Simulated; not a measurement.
# Ge: one atom moved over a plane, part 2 of 2

This session takes Ge and sets out to map the energy of atom 1 (Ge) over a plane.

DFT r2SCAN, scalar-relativistic, plane waves, PAW. The steps go on from the part before.

## Step 6: Point p = -0.200, q = 0.000

input.yaml

```yaml
crystal:
  lattice:
    - [0.0, 2.82877, 2.82877]
    - [2.82877, 0.0, 2.82877]
    - [2.82877, 2.82877, 0.0]
  atoms:
    - { symbol: Ge, position: [0.5353510536, 0.4646489464, 0.4646489464] }
    - { symbol: Ge, position: [0.75, 0.75, 0.75] }
basis:
  ecutwfc: 300.0
kpoints:
  mp_grid: { grid: [6, 6, 6] }
hamiltonian:
  xc: r2scan
scf:
  occupations: { method: gaussian, width: 0.05 }
output:
  forces: true
  stress: true
  eigenvalues: true
```

Launch:

```bash
> dft run input.yaml --threads 1 --pin off --max-ram 2560MiB --backend cpu --events-out ev --progress --plain --runs-dir out
```

The log of the run, shortened:

```text
Warning: basis.ecutwfc = 300 eV is below the records' recommended 500 eV, and the density's cutoff is lower with it unless basis.ecutrho_ratio is high enough to keep the records' density cutoff: compare with a run at a higher cutoff
Warning: RAYON_NUM_THREADS=1 ignored (pool sized by the plan → 1); use --threads N
[...]
Pseudopotentials: kind: paw
Pseudopotential: Ge, paw, valence charge 14, recommended cutoff 500 eV (meta_gga), Ge.paw
Functional definition: r2SCAN
[...]
Crystal: 2 atoms, lattice volume = 45.271 Å³
Basis set: ecut = 300 eV, 531 PW (Γ), exchange–correlation on 96×96×96 points (64 copies of the dense FFT grid, shifted against one another)
Bands: 18, of which v1, the nominal top of the filled ones, is band 14 counted from 1 (13 counted from 0)
Symmetry: 8 space group operations
Space group: Imma (ITA 74), of the structure as read, at distance tolerance 3.6e-5 Å
k-points: 46 of 216
[...]
SCF iter   1: F=—  HF=-8605.250749 eV  |F-HF|=—  |Δ(HF+E_count)|=         —  Δρ=6.22e-3  dr2=5.30e-3  dr2_τ=5.60e-3  ethr=1.77e-3  ⟨swp⟩=5.8  Hψ=3687  notcnv=0
[...]
SCF iter   6: F=-8605.271287 eV  HF=-8605.271287 eV  |F-HF|=2.78e-10  |Δ(HF+E_count)|=   9.79e-8  Δρ=3.40e-6  dr2=5.12e-9  dr2_τ=1.70e-10  ethr=3.57e-10  ⟨swp⟩=5.0  Hψ=3204  notcnv=0
[...]
SCF converged after 6 iterations
Free energy (F): -8605.271287 eV
[...]
E sigma→0 (E₀):  -8605.271046 eV
Entropy (-TS):   -0.000481 eV (-0.241 meV/atom)
Fermi energy:    8.539248 eV
[...]
--- Forces (eV/Å), atoms counted from 1 ---
  atom   1  Ge     2.25572707    -0.00000000    -0.00000000
  atom   2  Ge    -2.25572707     0.00000000     0.00000000
[...]
--- Stress (GPa, compression-positive) ---
        0.769537      -0.000000      -0.000000
       -0.000000       2.403368      -6.044505
       -0.000000      -6.044505       2.403368
  P = ⅓ Tr σ = 1.8588 GPa (18.588 kbar)
--- Band table (eV; the first three rows and the last of 46) ---
  k-point 0: bands = ["-17.3140", "-17.3051", "-17.2451", "-17.2326", "-17.2291", "-17.0412", "-17.0055", "-17.0042", "-17.0004", "-16.9851", "-4.9590", "7.4008", "8.5010", "8.8119", "9.3712", "10.3638", "10.9824", "11.8668"]
[...]
```

It took 5.2 s on 1 thread of Intel Xeon at 2.50GHz (Skylake/Cascade Lake), shared host; peak memory 0.37 GiB.

## Step 7: At p = -0.200, q = -0.100

input.yaml: that of step 6 with these lines changed.

```diff
@@ -6,3 +6,3 @@
   atoms:
-    - { symbol: Ge, position: [0.5353510536, 0.4646489464, 0.4646489464] }
+    - { symbol: Ge, position: [0.5176755268, 0.4469734195, 0.4823244732] }
     - { symbol: Ge, position: [0.75, 0.75, 0.75] }
```

Launch:

```bash
> dft run input.yaml --threads 1 --pin off --max-ram 2560MiB --backend cpu --events-out ev --progress --plain --runs-dir out
```

The log of the run, shortened:

```text
Warning: basis.ecutwfc = 300 eV is below the records' recommended 500 eV, and the density's cutoff is lower with it unless basis.ecutrho_ratio is high enough to keep the records' density cutoff: compare with a run at a higher cutoff
Warning: RAYON_NUM_THREADS=1 ignored (pool sized by the plan → 1); use --threads N
[...]
Pseudopotentials: kind: paw
Pseudopotential: Ge, paw, valence charge 14, recommended cutoff 500 eV (meta_gga), Ge.paw
Functional definition: r2SCAN
[...]
Crystal: 2 atoms, lattice volume = 45.271 Å³
Basis set: ecut = 300 eV, 531 PW (Γ), exchange–correlation on 96×96×96 points (64 copies of the dense FFT grid, shifted against one another)
Bands: 18, of which v1, the nominal top of the filled ones, is band 14 counted from 1 (13 counted from 0)
Symmetry: 2 space group operations
Space group: P-1 (ITA 2), of the structure as read, at distance tolerance 3.6e-5 Å
k-points: 112 of 216
[...]
SCF iter   1: F=—  HF=-8605.190763 eV  |F-HF|=—  |Δ(HF+E_count)|=         —  Δρ=6.16e-3  dr2=5.41e-3  dr2_τ=5.65e-3  ethr=1.77e-3  ⟨swp⟩=5.8  Hψ=8979  notcnv=0
[...]
SCF iter   7: F=-8605.211073 eV  HF=-8605.211073 eV  |F-HF|=4.28e-9  |Δ(HF+E_count)|=   3.75e-7  Δρ=5.12e-6  dr2=1.09e-8  dr2_τ=1.10e-10  ethr=3.57e-10  ⟨swp⟩=2.9  Hψ=7005  notcnv=0
[...]
SCF converged after 7 iterations
Free energy (F): -8605.211073 eV
[...]
E sigma→0 (E₀):  -8605.210735 eV
Entropy (-TS):   -0.000675 eV (-0.338 meV/atom)
Fermi energy:    8.601796 eV
[...]
--- Forces (eV/Å), atoms counted from 1 ---
  atom   1  Ge     2.25937545    -0.63986933     1.18550102
  atom   2  Ge    -2.25937545     0.63986933    -1.18550102
[...]
--- Stress (GPa, compression-positive) ---
        1.391828      -3.332342       1.179533
       -3.332343       3.027452      -6.325091
        1.179533      -6.325090       2.487951
  P = ⅓ Tr σ = 2.3024 GPa (23.024 kbar)
--- Band table (eV; the first three rows and the last of 112) ---
  k-point 0: bands = ["-17.3605", "-17.2847", "-17.2576", "-17.2439", "-17.2423", "-17.0511", "-17.0317", "-17.0126", "-16.9955", "-16.9937", "-4.9708", "7.3192", "8.4794", "8.8068", "9.5049", "10.2760", "10.9549", "11.9564"]
[...]
```

It took 12 s on 1 thread of Intel Xeon at 2.50GHz (Skylake/Cascade Lake), shared host; peak memory 0.41 GiB.

## Step 8: Point p = -0.100, q = 0.000

input.yaml: that of step 7 with these lines changed.

```diff
@@ -6,3 +6,3 @@
   atoms:
-    - { symbol: Ge, position: [0.5176755268, 0.4469734195, 0.4823244732] }
+    - { symbol: Ge, position: [0.5176755268, 0.4823244732, 0.4823244732] }
     - { symbol: Ge, position: [0.75, 0.75, 0.75] }
```

Launch:

```bash
> dft run input.yaml --threads 1 --pin off --max-ram 2560MiB --backend cpu --events-out ev --progress --plain --runs-dir out
```

The log of the run, shortened:

```text
[...]
SCF converged after 6 iterations
Free energy (F): -8605.441963 eV
[...]
E sigma→0 (E₀):  -8605.441833 eV
Entropy (-TS):   -0.000261 eV (-0.131 meV/atom)
Fermi energy:    8.685913 eV
[...]
--- Forces (eV/Å), atoms counted from 1 ---
  atom   1  Ge     1.13109746    -0.00000000    -0.00000000
  atom   2  Ge    -1.13109746     0.00000000    -0.00000000
[...]
--- Stress (GPa, compression-positive) ---
        0.682952      -0.000000      -0.000000
        0.000000       0.996817      -3.031755
       -0.000000      -3.031755       0.996817
  P = ⅓ Tr σ = 0.8922 GPa (8.922 kbar)
--- Band table (eV; the first three rows and the last of 46) ---
  k-point 0: bands = ["-17.2623", "-17.2497", "-17.2205", "-17.1999", "-17.1954", "-16.9913", "-16.9759", "-16.9710", "-16.9629", "-16.9588", "-4.9241", "7.8919", "8.4132", "8.8224", "8.8775", "10.7330", "11.0763", "11.4874"]
[...]
```

Wall time 5.2 s (1 thread of Intel Xeon at 2.50GHz (Skylake/Cascade Lake), shared host); peak memory 0.37 GiB.

## Step 9: At p = -0.100, q = -0.100

input.yaml: that of step 8 with these lines changed.

```diff
@@ -6,3 +6,3 @@
   atoms:
-    - { symbol: Ge, position: [0.5176755268, 0.4823244732, 0.4823244732] }
+    - { symbol: Ge, position: [0.5, 0.4646489464, 0.5] }
     - { symbol: Ge, position: [0.75, 0.75, 0.75] }
```

Launch:

```bash
> dft run input.yaml --threads 1 --pin off --max-ram 2560MiB --backend cpu --events-out ev --progress --plain --runs-dir out
```

The log of the run, shortened:

```text
[...]
SCF converged after 6 iterations
Free energy (F): -8605.384411 eV
[...]
E sigma→0 (E₀):  -8605.384410 eV
Entropy (-TS):   -0.000003 eV (-0.001 meV/atom)
Fermi energy:    8.644360 eV
[...]
--- Forces (eV/Å), atoms counted from 1 ---
  atom   1  Ge     1.16140416    -0.33157271     1.16140416
  atom   2  Ge    -1.16140416     0.33157271    -1.16140416
[...]
--- Stress (GPa, compression-positive) ---
        1.068313      -3.075258       0.631098
       -3.075258       1.477216      -3.075258
        0.631098      -3.075258       1.068313
  P = ⅓ Tr σ = 1.2046 GPa (12.046 kbar)
--- Band table (eV; the first three rows and the last of 68) ---
  k-point 0: bands = ["-17.2964", "-17.2473", "-17.2295", "-17.2134", "-17.2092", "-17.0048", "-16.9969", "-16.9745", "-16.9727", "-16.9698", "-4.9359", "7.7056", "8.4118", "8.8188", "9.0963", "10.5776", "11.0467", "11.6448"]
[...]
```

It took 6.7 s on 1 thread of Intel Xeon at 2.50GHz (Skylake/Cascade Lake), shared host; peak memory 0.39 GiB.

## Step 10: All points together

Energy above the undisturbed cell in eV/cell; points alike by symmetry are filled in, and a dash was not computed:

| p \ q | -0.200 | -0.100 | 0.000 | 0.100 | 0.200 |
| --- | --- | --- | --- | --- | --- |
| -0.200 | 0.463 | 0.289 | 0.228 | 0.289 | 0.463 |
| -0.100 | 0.289 | 0.115 | 0.058 | 0.115 | 0.289 |
| 0.000 | 0.228 | 0.058 | 0.000 | 0.058 | 0.228 |
| 0.100 | 0.289 | 0.115 | 0.058 | 0.115 | 0.289 |
| 0.200 | 0.463 | 0.289 | 0.228 | 0.289 | 0.463 |

Pressure in GPa:

```csv
p \ q,-0.200,-0.100,0.000,0.100,0.200
-0.200,3.4,2.3,1.9,2.3,3.4
-0.100,2.3,1.2,0.9,1.2,2.3
0.000,1.9,0.9,0.5,0.9,1.9
0.100,2.3,1.2,0.9,1.2,2.3
0.200,3.4,2.3,1.9,2.3,3.4
```

Gap on the mesh in eV:

```csv
p \ q,-0.200,-0.100,0.000,0.100,0.200
-0.200,0.00,0.00,0.00,0.00,0.00
-0.100,0.00,0.00,0.00,0.00,0.00
0.000,0.00,0.00,0.44,0.00,0.00
0.100,0.00,0.00,0.00,0.00,0.00
0.200,0.00,0.00,0.00,0.00,0.00
```

Where the gap reads zero, the mesh chosen for the insulator is on the coarse side.

## Step 11: Results

What follows sums up all 2 parts.

| quantity | value |
| --- | --- |
| highest point | 0.463 eV/cell at (p, q) = (-0.200, -0.200) |
| lowest point away from the origin | 0.058 eV/cell at (-0.100, 0.000) |

In words: The settings of these runs were drawn from a wide range and may not be converged. No computed point lies below the origin. Read as harmonic, the points at ±0.100 Å give force constants of 11.55 eV/Å² along p and 11.55 eV/Å² along q, so the site is nearly isotropic in this plane. The gap on the mesh runs from 0.00 to 0.44 eV over the map. The settings are coarse, so take the values as rough.

These are semilocal Kohn-Sham gaps, which aren't the measured quantity. Such gaps usually fall short of the measured ones.
